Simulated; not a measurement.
**NO₂ radical: from a rough start to a minimum**

What shape does NO₂ radical take? The plan is to relax it, check the end point by its vibrations and derive ideal-gas thermochemistry.

Program: an electronic-structure code, Gaussian basis. Level of theory: UKS PBE0-D4/def2-TZVP. These are calculated values, not measurements.

Plan: relaxation at PBE-D4/def2-SVP; relaxation at PBE0-D4/def2-TZVP; harmonic vibrations at the same level.

1 further run of the same task is left out (set aside as unsound or not needed).

**The experiment to reproduce.**

Nitrogen dioxide is a bent molecule. In the gas phase, a compiled structure gives an N–O bond length of 1.188 ± 0.005 Å and an O–N–O angle of 134.10 ± 0.25° [4].

Its compiled enthalpy of formation from the elements, for the ideal gas at 0 K, is 8.59 ± 0.2 kcal/mol [1]. At 298 K, reference works give 34.23 ± 0.5 kJ/mol [2] and 7.93 kcal/mol [3]. The second of these is about 33 kJ/mol, so the two differ by roughly 1 kJ/mol, more than the uncertainty attached to the first. The molar heat capacity of the gas at constant volume is listed as 6.9 cal/(mol K) at room temperature [8].

The first adiabatic ionisation energy is 9.586 ± 0.002 eV [6] and the electron affinity 2.273 eV [7], both compiled values. The gas-phase proton affinity is tabulated as 591.0 kJ/mol [5]. For the oxygen 1s level, a compilation of gas-phase photoelectron data gives a binding energy of 541.3 eV [11].

The permanent electric dipole moment is listed as 0.316 × 10⁻¹⁸ esu cm, and the mean polarisability volume as 30.2 × 10⁻²⁵ cm³ [9].

In the near infrared, the ν₁+3ν₃ combination band of the main isotopologue, ¹⁶O¹⁴N¹⁶O, is centred at 5984.7 cm⁻¹, a value quoted from earlier work [10]. The same band of ¹⁸O¹⁴N¹⁸O was first observed at 5854 cm⁻¹, with a Fourier-transform spectrometer coupled to an optical cavity that lengthens the absorption path [10]. That measurement was made at room temperature on a gas mixture at a total pressure of 8.2 mbar, prepared by oxygen exchange between NO₂ and H₂¹⁸O [10]. Replacing both oxygen atoms thus lowers the band centre by about 131 cm⁻¹. Because of anharmonicity, both centres lie below the corresponding sums of harmonic wavenumbers.

Sources

[1] a printed reference work, on enthalpies of formation of small gas molecules
[2] a printed reference work, on thermodynamic properties of minerals and nitrogen compounds
[3] a printed reference work, on thermochemical properties of nickel, niobium and nitrogen compounds
[4] a printed reference work, on bond lengths and angles of inorganic molecules
[5] a printed reference work, on gas-phase proton affinities and ionisation energies
[6] a printed reference work, on ionisation energies of gas-phase atoms and small molecules
[7] a printed reference work, on electron affinities and ionization of atoms and molecules
[8] a printed reference work, on kinetic theory and specific heats of gases
[9] a printed reference work, on physical properties of adsorbate gases and vapors
[10] "Experimental observation of the ν1+3ν3 combination bands of 16O14N18O and 18O14N18O in the near infrared spectral region" (2024, doi:10.1016/j.heliyon.2024.e24853)
[11] a printed reference work, on core-level binding energies from photoelectron spectroscopy

Compared below:

A printed reference work, data compilation reports, for the gas of NO2: dipole moment 0.316 D.

CRC Handbook of Chemistry and Physics reports, for the gas of NO2 at 298.15 K: entropy 240.1 J/mol/K.

The results are compared with them further down.

## 1. The starting structure

SMILES `[O]N=O`, 3 atoms, charge 0, spin multiplicity 2.

Atoms are counted from 1 here; the program's logs count them from 0.

Bond lengths: O1–N2 1.181 Å, N2–O3 1.181 Å. Angles: O1–N2–O3 137.9°.

Coordinates:

```xyz
3
charge 0, multiplicity 2
O     0.2017   -1.0924   -0.0049
N    -0.2479   -0.0084   -0.1362
O     0.0462    1.1008    0.1411
```

The start is a force-field geometry with small random shifts, so a cheaper pass at PBE-D4/def2-SVP comes first.

## 2. Optimising with PBE-D4/def2-SVP (cheap first pass)

The input, in.yaml:

```yaml
crystal:
  periodic: [false, false, false]
  atoms:
    - {symbol: O, position_ang: [0.201690, -1.092400, -0.004860]}
    - {symbol: N, position_ang: [-0.247880, -0.008390, -0.136210]}
    - {symbol: O, position_ang: [0.046180, 1.100790, 0.141070]}
basis:
  gaussian: {orbitals: def2-SVP}
magnetization: {spin_polarized: true, initial_magnetization: 1}
hamiltonian: {xc: pbe, dispersion: d4}
relax: {f_tol: 0.03, max_steps: 200}
```

Started as:

```
$ dft run in.yaml --threads 4 --pin off --events-out ev --progress --plain --max-ram 10444MiB
```

Output, shortened:

```text
Functional definition: PBE
  name "PBE"
  cite "Perdew, Burke & Ernzerhof, Phys. Rev. Lett. 77, 3865 (1996) doi:10.1103/PhysRevLett.77.3865"
  parent pbe
[...]
458 factors; their error is unknown
[...]
mean field -5571.12378587 eV, -204.7350228872 hartree, gradient 2.1e-5 eV, S^2 0.751208; 0 other end points of the search recorded, 0 dependent functions left out
[...]
reference -5571.12379528 eV, -204.7350232333 hartree; 12, 11 occupied and 30, 31 virtual orbitals, 458 factors
relax step   1: F+E_penalty+E_count = -5571.14870818 eV  Δ(F+E_penalty+E_count) = +0.000e0 eV  max|allowed force component| = 1.930e0 eV/Å  Δτ_max = 0.0000 Å  (27 SCF iters, accepted)
[...]
relax step   4: F+E_penalty+E_count = -5571.20869353 eV  Δ(F+E_penalty+E_count) = -1.433e-3 eV  max|allowed force component| = 6.030e-2 eV/Å  Δτ_max = 0.0057 Å  (29 SCF iters, accepted)
[...]
relax step   5: F+E_penalty+E_count = -5571.20874881 eV  Δ(F+E_penalty+E_count) = -5.528e-5 eV  max|allowed force component| = 1.893e-3 eV/Å  Δτ_max = 0.0010 Å  (22 SCF iters, accepted)
458 factors; their error is unknown
mean field -5571.18384479 eV, -204.7372300118 hartree, gradient 5.9e-5 eV, S^2 0.751311; 1 other end points of the search recorded, 0 dependent functions left out
[...]
reference -5571.18385421 eV, -204.7372303581 hartree; 12, 11 occupied and 30, 31 virtual orbitals, 458 factors
Total energy: -5571.20875823 eV, -204.7381455640 hartree
Atom 0 at     0.214960    -1.099363     0.001652 Å, force    -0.000632     0.001737    -0.000162 eV/Å
Atom 1 at    -0.273405    -0.009383    -0.150250 Å, force     0.001051     0.000157     0.000590 eV/Å
Atom 2 at     0.058434     1.108746     0.148598 Å, force    -0.000419    -0.001893    -0.000428 eV/Å
Dipole moment:    -0.039919    -0.001372    -0.021938 e Å
```

Run time: 0.65 s. Hardware: 4 threads of AMD EPYC 9R45, shared host.

Relaxation path:

```csv
step,energy from step 1 (eV),largest force component (eV/Å)
1,0.0000,1.9303
2,-0.0495,0.7753
3,-0.0586,0.1706
4,-0.0600,0.0603
5,-0.0600,0.0019
```

Distances of close pairs at the start and the end, largest changes first:

```csv
bond,before (Å),after (Å),change (Å)
N2–O3,1.181,1.204,+0.023
O1–N2,1.181,1.204,+0.023
```

## 3. Relaxation at PBE0-D4/def2-TZVP

The input, in.yaml:

```yaml
crystal:
  periodic: [false, false, false]
  atoms:
    - {symbol: O, position_ang: [0.214960, -1.099363, 0.001652]}
    - {symbol: N, position_ang: [-0.273405, -0.009383, -0.150250]}
    - {symbol: O, position_ang: [0.058434, 1.108746, 0.148598]}
basis:
  gaussian: {orbitals: def2-TZVP}
magnetization: {spin_polarized: true, initial_magnetization: 1}
hamiltonian: {xc: pbe0, dispersion: d4}
relax: {f_tol: 0.005, max_steps: 150}
```

The command is unchanged.

Output, shortened:

```text
Functional definition: PBE0
  name "PBE0"
  cite "Adamo & Barone, J. Chem. Phys. 110, 6158 (1999) doi:10.1063/1.478522"
  cite "Perdew, Burke & Ernzerhof, Phys. Rev. Lett. 77, 3865 (1996) doi:10.1103/PhysRevLett.77.3865"
  parent pbe
[...]
457 factors; their error is unknown
[...]
mean field -5577.03349686 eV, -204.9522007606 hartree, gradient 5.5e-5 eV, S^2 0.754506; 0 other end points of the search recorded, 0 dependent functions left out
[...]
reference -5577.03351096 eV, -204.9522012786 hartree; 12, 11 occupied and 81, 82 virtual orbitals, 457 factors
relax step   1: F+E_penalty+E_count = -5577.05367387 eV  Δ(F+E_penalty+E_count) = +0.000e0 eV  max|allowed force component| = 1.670e0 eV/Å  Δτ_max = 0.0000 Å  (33 SCF iters, accepted)
[...]
relax step   4: F+E_penalty+E_count = -5577.09259595 eV  Δ(F+E_penalty+E_count) = -1.518e-4 eV  max|allowed force component| = 6.652e-3 eV/Å  Δτ_max = 0.0021 Å  (38 SCF iters, accepted)
[...]
relax step   5: F+E_penalty+E_count = -5577.09259786 eV  Δ(F+E_penalty+E_count) = -1.908e-6 eV  max|allowed force component| = 2.287e-5 eV/Å  Δτ_max = 0.0002 Å  (38 SCF iters, accepted)
457 factors; their error is unknown
[...]
mean field -5577.07239668 eV, -204.9536303026 hartree, gradient 1.6e-5 eV, S^2 0.754113; 1 other end points of the search recorded, 0 dependent functions left out
[...]
reference -5577.07241076 eV, -204.9536308201 hartree; 12, 11 occupied and 81, 82 virtual orbitals, 457 factors
Total energy: -5577.09261194 eV, -204.9543731995 hartree
Atom 0 at     0.209765    -1.082183     0.000624 Å, force    -0.000002     0.000023     0.000001 eV/Å
Atom 1 at    -0.265470    -0.009111    -0.145890 Å, force     0.000001     0.000000     0.000001 eV/Å
Atom 2 at     0.055694     1.091294     0.145265 Å, force     0.000001    -0.000023    -0.000002 eV/Å
Dipole moment:    -0.061510    -0.002111    -0.033803 e Å
```

Run time: 1.4 s. Hardware: 4 threads of AMD EPYC 9R45, shared host.

Step by step:

```csv
step,energy from step 1 (eV),largest force component (eV/Å)
1,0.0000,1.6703
2,-0.0367,0.3651
3,-0.0388,0.0605
4,-0.0389,0.0067
5,-0.0389,0.0000
```

Distances of close pairs at the start and the end, largest changes first:

```csv
bond,before (Å),after (Å),change (Å)
N2–O3,1.204,1.183,-0.021
O1–N2,1.204,1.183,-0.021
```

Mulliken charges at the end point, from the run's report:

```csv
atom,value (e)
O1,-0.19
N2,0.37
O3,-0.19
```

## 4. Force constants and modes

The input, in.yaml:

```yaml
crystal:
  periodic: [false, false, false]
  atoms:
    - {symbol: O, position_ang: [0.209765, -1.082183, 0.000624]}
    - {symbol: N, position_ang: [-0.265470, -0.009111, -0.145890]}
    - {symbol: O, position_ang: [0.055694, 1.091294, 0.145265]}
basis:
  gaussian: {orbitals: def2-TZVP}
magnetization: {spin_polarized: true, initial_magnetization: 1}
hamiltonian: {xc: pbe0, dispersion: d4}
phonons: {temperatures: {t_min: 298.15, t_max: 900, t_step: 200}}
```

Launched as before.

Output, shortened:

```text
Functional definition: PBE0
  name "PBE0"
  cite "Adamo & Barone, J. Chem. Phys. 110, 6158 (1999) doi:10.1063/1.478522"
  cite "Perdew, Burke & Ernzerhof, Phys. Rev. Lett. 77, 3865 (1996) doi:10.1103/PhysRevLett.77.3865"
  parent pbe
[...]
457 factors; their error is unknown
[...]
mean field -5577.07239668 eV, -204.9536303026 hartree, gradient 4.9e-5 eV, S^2 0.754113; 0 other end points of the search recorded, 0 dependent functions left out
[...]
reference -5577.07241076 eV, -204.9536308200 hartree; 12, 11 occupied and 81, 82 virtual orbitals, 457 factors
[...]
457 factors; their error is unknown
mean field -5577.07234269 eV, -204.9536283184 hartree, gradient 1.8e-6 eV, S^2 0.754125; 0 other end points of the search recorded, 0 dependent functions left out
[...]
reference -5577.07235677 eV, -204.9536288359 hartree; 12, 11 occupied and 81, 82 virtual orbitals, 457 factors
[...]
mean field -5577.07223625 eV, -204.9536244069 hartree, gradient 2.7e-6 eV, S^2 0.754099; 0 other end points of the search recorded, 0 dependent functions left out
[...]
reference -5577.07225033 eV, -204.9536249243 hartree; 12, 11 occupied and 81, 82 virtual orbitals, 457 factors
[...]
457 factors; their error is unknown
[...]
mean field -5577.07223826 eV, -204.9536244808 hartree, gradient 2.8e-6 eV, S^2 0.754127; 0 other end points of the search recorded, 0 dependent functions left out
[...]
reference -5577.07225234 eV, -204.9536249983 hartree; 12, 11 occupied and 81, 82 virtual orbitals, 457 factors
Total energy: -5577.09261194 eV, -204.9543731995 hartree
Atom 0 at     0.209765    -1.082183     0.000624 Å, force     0.000011     0.000008     0.000007 eV/Å
Atom 1 at    -0.265470    -0.009111    -0.145890 Å, force    -0.000023    -0.000001    -0.000012 eV/Å
Atom 2 at     0.055694     1.091294     0.145265 Å, force     0.000012    -0.000007     0.000006 eV/Å
Dipole moment:    -0.061510    -0.002111    -0.033803 e Å
Vibrations: 782.21 1442.66 1782.66 cm⁻¹, zero-point energy 0.248435 eV
```

It took 1.2 s on 4 threads of AMD EPYC 9R45, shared host.

Motions are named by where the mode's potential energy lies. Wavenumbers, unscaled:

```csv
mode,cm⁻¹,motion
1,782,bend
2,1443,N–O stretch
3,1783,N–O stretch
```

Ideal gas, rigid rotor and harmonic oscillator at 298.15 K and 1 bar, with symmetry number 2:

```csv
term,value
zero-point energy,24.0 kJ/mol
H(298) − E,34.1 kJ/mol
"entropy, electronic degeneracy",5.8 J/(mol K)
"entropy, translation",156.6 J/(mol K)
"entropy, rotation",76.2 J/(mol K)
"entropy, vibration",1.0 J/(mol K)
"entropy, total",239.5 J/(mol K)
```

## 5. Summary of results

```
                  quantity            value
               point group              C2v
                     steps            5 + 5
shift from the start (rms)          0.016 Å
              total energy    -5577.0926 eV
           dispersion term          -20 meV
             dipole moment           0.34 D
lowest, highest wavenumber   782, 1783 cm⁻¹
         zero-point energy      24.0 kJ/mol
       entropy at 298.15 K  239.5 J/(mol K)
```

**Reading.** The relaxed geometry lies 0.016 Å (rms) from the start; the bond that changed most is N2–O3, from 1.181 to 1.183 Å. No mode is imaginary: a true minimum at this level. The stiffest mode, 1783 cm⁻¹, is an N–O stretch. Harmonic hybrid wavenumbers usually lie a few per cent above measured fundamentals. The largest Mulliken charge, +0.37 e, sits on N2.

A measured value is 0.316 D (a printed reference work, data compilation). The calculated dipole of 0.34 D is off by +0.02 D.

Measured value: 240.1 J/mol/K (298.15 K; CRC Handbook of Chemistry and Physics); the calculated entropy at 298.15 K, 239.54 J/mol/K, differs by -0.56 J/mol/K.
